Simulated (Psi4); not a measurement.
**CN (SMILES [C]#N): UDSD-PBEP86/cc-pVTZ (density fitting for correlation)**

Aim: the vertical ionisation energy of CN at UDSD-PBEP86/cc-pVTZ (density fitting for correlation), from 2 runs. 

The results are computed with Psi4 1.11.

2 further runs of the same task are left out: 2 that didn't finish.

**Experimental background.**

**Q: What is the bond length?**
A: Reference works give 1.1718 Å for the gas-phase molecule in its ²Σ ground state [1, 2]. This is the equilibrium separation, derived from molecular spectroscopy [1].

**Q: Where does the C–N stretch lie?**
A: The compiled harmonic wavenumber of gaseous ¹²C¹⁴N is 2068.705 cm⁻¹ [1], the value to set beside a harmonic calculation. Anharmonicity lowers the observed fundamental by roughly 26 cm⁻¹. A gas-phase fundamental of 2046.16 cm⁻¹, quoted from earlier work [4], lies only 22.5 cm⁻¹ below the harmonic value and so appears about 4 cm⁻¹ too high. In solid argon, infrared spectra place the band at 2044.4 cm⁻¹ [3, 4], and that of ¹³CN at 2002.2 cm⁻¹ [4]. These are fundamentals of the trapped radical, which the matrix may shift slightly from the gas.

**Q: What is known of electronic excitation, ionisation and electron attachment?**
A: Laser-induced fluorescence in acetonitrile or methane/nitrogen plasmas excites the B ²Σ⁺ ← X ²Σ⁺ transition at 387 nm [7]; this is a pump wavelength, not a measured absorption maximum. The compiled first ionisation energy is 14 eV [11], a rounded value. For the electron affinity, reference works give 3.82 eV [5] and 3.862 eV [6]; the second agrees with the accepted value, while the first is older and slightly low.

**Q: How strong is the bond, and what is the enthalpy of formation?**
A: The compiled dissociation energy D₀ is 755.6 kJ/mol [10], roughly 10 kJ/mol above the value now accepted. Compiled enthalpies of formation of the gas are 423 ± 4 kJ/mol [8] and, at 0 K, 456 ± 12 kJ/mol [9]. Both are old values, lying on either side of the roughly 440 kJ/mol now accepted, and the difference between them is far too large to come from temperature. None of these three energies is suited to a fine test.

Sources

[1] a printed reference work, on spectroscopic constants of diatomic molecules
[2] a printed reference work, on bond properties of heteronuclear diatomic molecules
[3] "Cyanides, Isocyanides, and Hydrides of Zn, Cd and Hg from Metal Atom and HCN Reactions: Matrix Infrared Spectra and Electronic Structure Calculations" (2021, doi:10.1002/cphc.202100011)
[4] "(Noble Gas) n ‐NC+ Molecular Ions in Noble Gas Matrices: Matrix Infrared Spectra and Electronic Structure Calculations" (2021, doi:10.1002/chem.202103142)
[5] a printed reference work, on molecular dipole moments, polarizabilities and electron affinities
[6] a printed reference work, on electron affinities and ionization of atoms and molecules
[7] a printed reference work, on laser-induced fluorescence detection of plasma species
[8] a printed reference work, on thermochemical and electrochemical data tables
[9] a printed reference work, on standard thermodynamic properties of substances
[10] a printed reference work, on spatial-energy parameters and molecular dissociation energies
[11] a printed reference work, on molecular orbital description of homonuclear diatomic molecules

The runs below aren't set against these values.

### 1 The molecule

CN has 2 atoms, charge 0, and is taken as a doublet. As SMILES, `[C]#N`. The shape is that of a PBE0-D4/def2-TZVP optimisation.

Bond lengths: C1–N2 1.160 Å.

### 2 The energy at UDSD-PBEP86/cc-pVTZ (density fitting for correlation)

File cn.in:

```
memory 1600 mb

molecule mol {
  0 2
  C      0.495600    -0.160400     0.255200
  N     -0.495600     0.160400    -0.255200
  symmetry c1
  no_reorient
  no_com
}

set globals {
  reference uks
  puream true
  e_convergence 1e-09
  d_convergence 1e-08
  scf_type pk
  dft_radial_points 99
  dft_spherical_points 590
  num_frozen_docc 2
  maxiter 100
}

result, w = energy('dsd-pbep86/cc-pVTZ', return_wfn=True)
```

The run is started by

```
$ psi4 -i cn.in -o cn.out -n 1
```

cn.out, shortened:

```text
[...]
  Running in c1 symmetry.
[...]
  Nuclear repulsion =   19.157741572308012
[...]
  Multiplicity = 2
[...]
  Nalpha       = 7
  Nbeta        = 6
[...]
    Number of basis functions: 60
[...]
   @UKS iter   1:   -92.32846251134011   -7.32381e-01   7.37639e-03 ADIIS/DIIS
[...]
   @UKS iter  15:   -92.41928106041580   -1.20792e-12   9.50116e-09 DIIS
[...]
   @S^2 Observed:                8.641808986E-01
[...]
    Orbital Energies [Eh]
    ---------------------
    Alpha Occupied:
       1A    -15.182086     2A    -10.987974     3A     -1.161135
       4A     -0.659954     5A     -0.522736     6A     -0.479987
       7A     -0.479987
    Alpha Virtual:
       8A      0.094785     9A      0.094785    10A      0.233984
      11A      0.335411    12A      0.365097    13A      0.365097
      14A      0.552624    15A      0.649087    16A      0.649087
      17A      0.718936    18A      0.718936    19A      0.740921
      20A      0.947634    21A      0.947634    22A      1.018781
      23A      1.324290    24A      1.324290    25A      1.451709
[...]
  @UKS Final Energy:   -92.41928106041580
   => Energetics <=
    Nuclear Repulsion Energy =             19.1577415723080122
    One-Electron Energy =                -162.4074611238618218
    Two-Electron Energy =                  54.2901520480743756
    DFT Exchange-Correlation Energy =      -3.4597135569363555
    Empirical Dispersion Energy =           0.0000000000000000
    VV10 Nonlocal Energy =                  0.0000000000000000
    Total Energy =                        -92.4192810604157984
[...]
 Multipole Moments:
 ------------------------------------------------------------------------------------
     Multipole            Electronic (a.u.)      Nuclear  (a.u.)        Total (a.u.)
 ------------------------------------------------------------------------------------
 L = 1.  Multiply by 2.5417464519 to convert [e a0] to [Debye]
 Dipole X            :          1.6297076           -0.9365483            0.6931593
 Dipole Y            :         -0.5274518            0.3031121           -0.2243397
 Dipole Z            :          0.8391876           -0.4822581            0.3569295
 Magnitude           :                                                    0.8112933
[...]
```

It took 4.2 s on 1 thread of AMD EPYC 9R45 (Zen 5), shared host; peak memory 0.44 GiB.

### 3 The singlet cation at the same level

File cn.xyz:

```xyz
2
CN
C      0.495600    -0.160400     0.255200
N     -0.495600     0.160400    -0.255200
```

File run_ase.py:

```python
import numpy as np
from ase.calculators.psi4 import Psi4
from ase.io import read

mol = read('cn.xyz')
calc = Psi4(atoms=mol, method='dsd-pbep86', basis='cc-pVTZ', memory='1600MB', num_threads=1, charge=1, multiplicity=1, label='calc')
calc.psi4.set_options({'puream': True, 'e_convergence': 1e-09, 'd_convergence': 1e-08, 'scf_type': 'pk', 'dft_radial_points': 99, 'dft_spherical_points': 590, 'num_frozen_docc': 2})
mol.calc = calc

print(f'energy: {mol.get_potential_energy():.6f} eV')
```

The run is started by

```
$ python run_ase.py
```

calc.dat, shortened:

```text
[...]
  Running in c1 symmetry.
[...]
  Nuclear repulsion =   19.157741572308019
[...]
  Multiplicity = 1
[...]
  Nalpha       = 6
  Nbeta        = 6
[...]
    Number of basis functions: 60
[...]
   @RKS iter   1:   -91.67092724021609   -7.48461e-02   9.20314e-03 ADIIS/DIIS
[...]
   @RKS iter  11:   -91.83956763545839   -1.48503e-11   5.36038e-09 DIIS
[...]
    Orbital Energies [Eh]
    ---------------------
    Doubly Occupied:
       1A    -15.655413     2A    -11.464754     3A     -1.563062
       4A     -0.941031     5A     -0.873674     6A     -0.873674
[...]
  @RKS Final Energy:   -91.83956763545839
   => Energetics <=
    Nuclear Repulsion Energy =             19.1577415723080193
    One-Electron Energy =                -156.8610230476281799
    Two-Electron Energy =                  49.1966858712118693
    DFT Exchange-Correlation Energy =      -3.3329720313501237
    Empirical Dispersion Energy =           0.0000000000000000
    VV10 Nonlocal Energy =                  0.0000000000000000
    Total Energy =                        -91.8395676354584083
[...]
 Multipole Moments:
 ------------------------------------------------------------------------------------
     Multipole            Electronic (a.u.)      Nuclear  (a.u.)        Total (a.u.)
 ------------------------------------------------------------------------------------
 L = 1.  Multiply by 2.5417464519 to convert [e a0] to [Debye]
 Dipole X            :          0.8501860            0.0013286            0.8515146
 Dipole Y            :         -0.2751611           -0.0004300           -0.2755911
 Dipole Z            :          0.4377875            0.0006841            0.4384716
 Magnitude           :                                                    0.9966368
[...]
```

On the terminal:

```text
energy: -2505.190795 eV
```

It took 2.9 s on 1 thread of AMD EPYC 9R45 (Zen 5), shared host; peak memory 0.46 GiB.

### 4 Results

At UDSD-PBEP86/cc-pVTZ (density fitting for correlation), 2 core orbitals frozen:

```
                                                            quantity         value
                                            doublet CN: total energy  -92.58297 Eh
doublet CN: HOMO energy (SCF part's orbitals) (highest over α and β)     -13.06 eV
 doublet CN: LUMO energy (SCF part's orbitals) (lowest over α and β)      -3.13 eV
                                                    doublet CN: ⟨S²⟩         0.864
                                        singlet cation: total energy  -92.06406 Eh
                   singlet cation: HOMO energy (SCF part's orbitals)     -23.77 eV
                   singlet cation: LUMO energy (SCF part's orbitals)     -16.03 eV
                 singlet cation: HOMO–LUMO gap (SCF part's orbitals)       7.75 eV
                  vertical ionisation energy (to the singlet cation)     14.120 eV
```

In words: Removing an electron at fixed nuclei costs 14.12 eV (1362 kJ/mol). Only the singlet of the ionised species was computed; a triplet could lie lower. ⟨S²⟩ (doublet CN) is 0.86 where a pure doublet has 0.75: the reference is spin-contaminated.
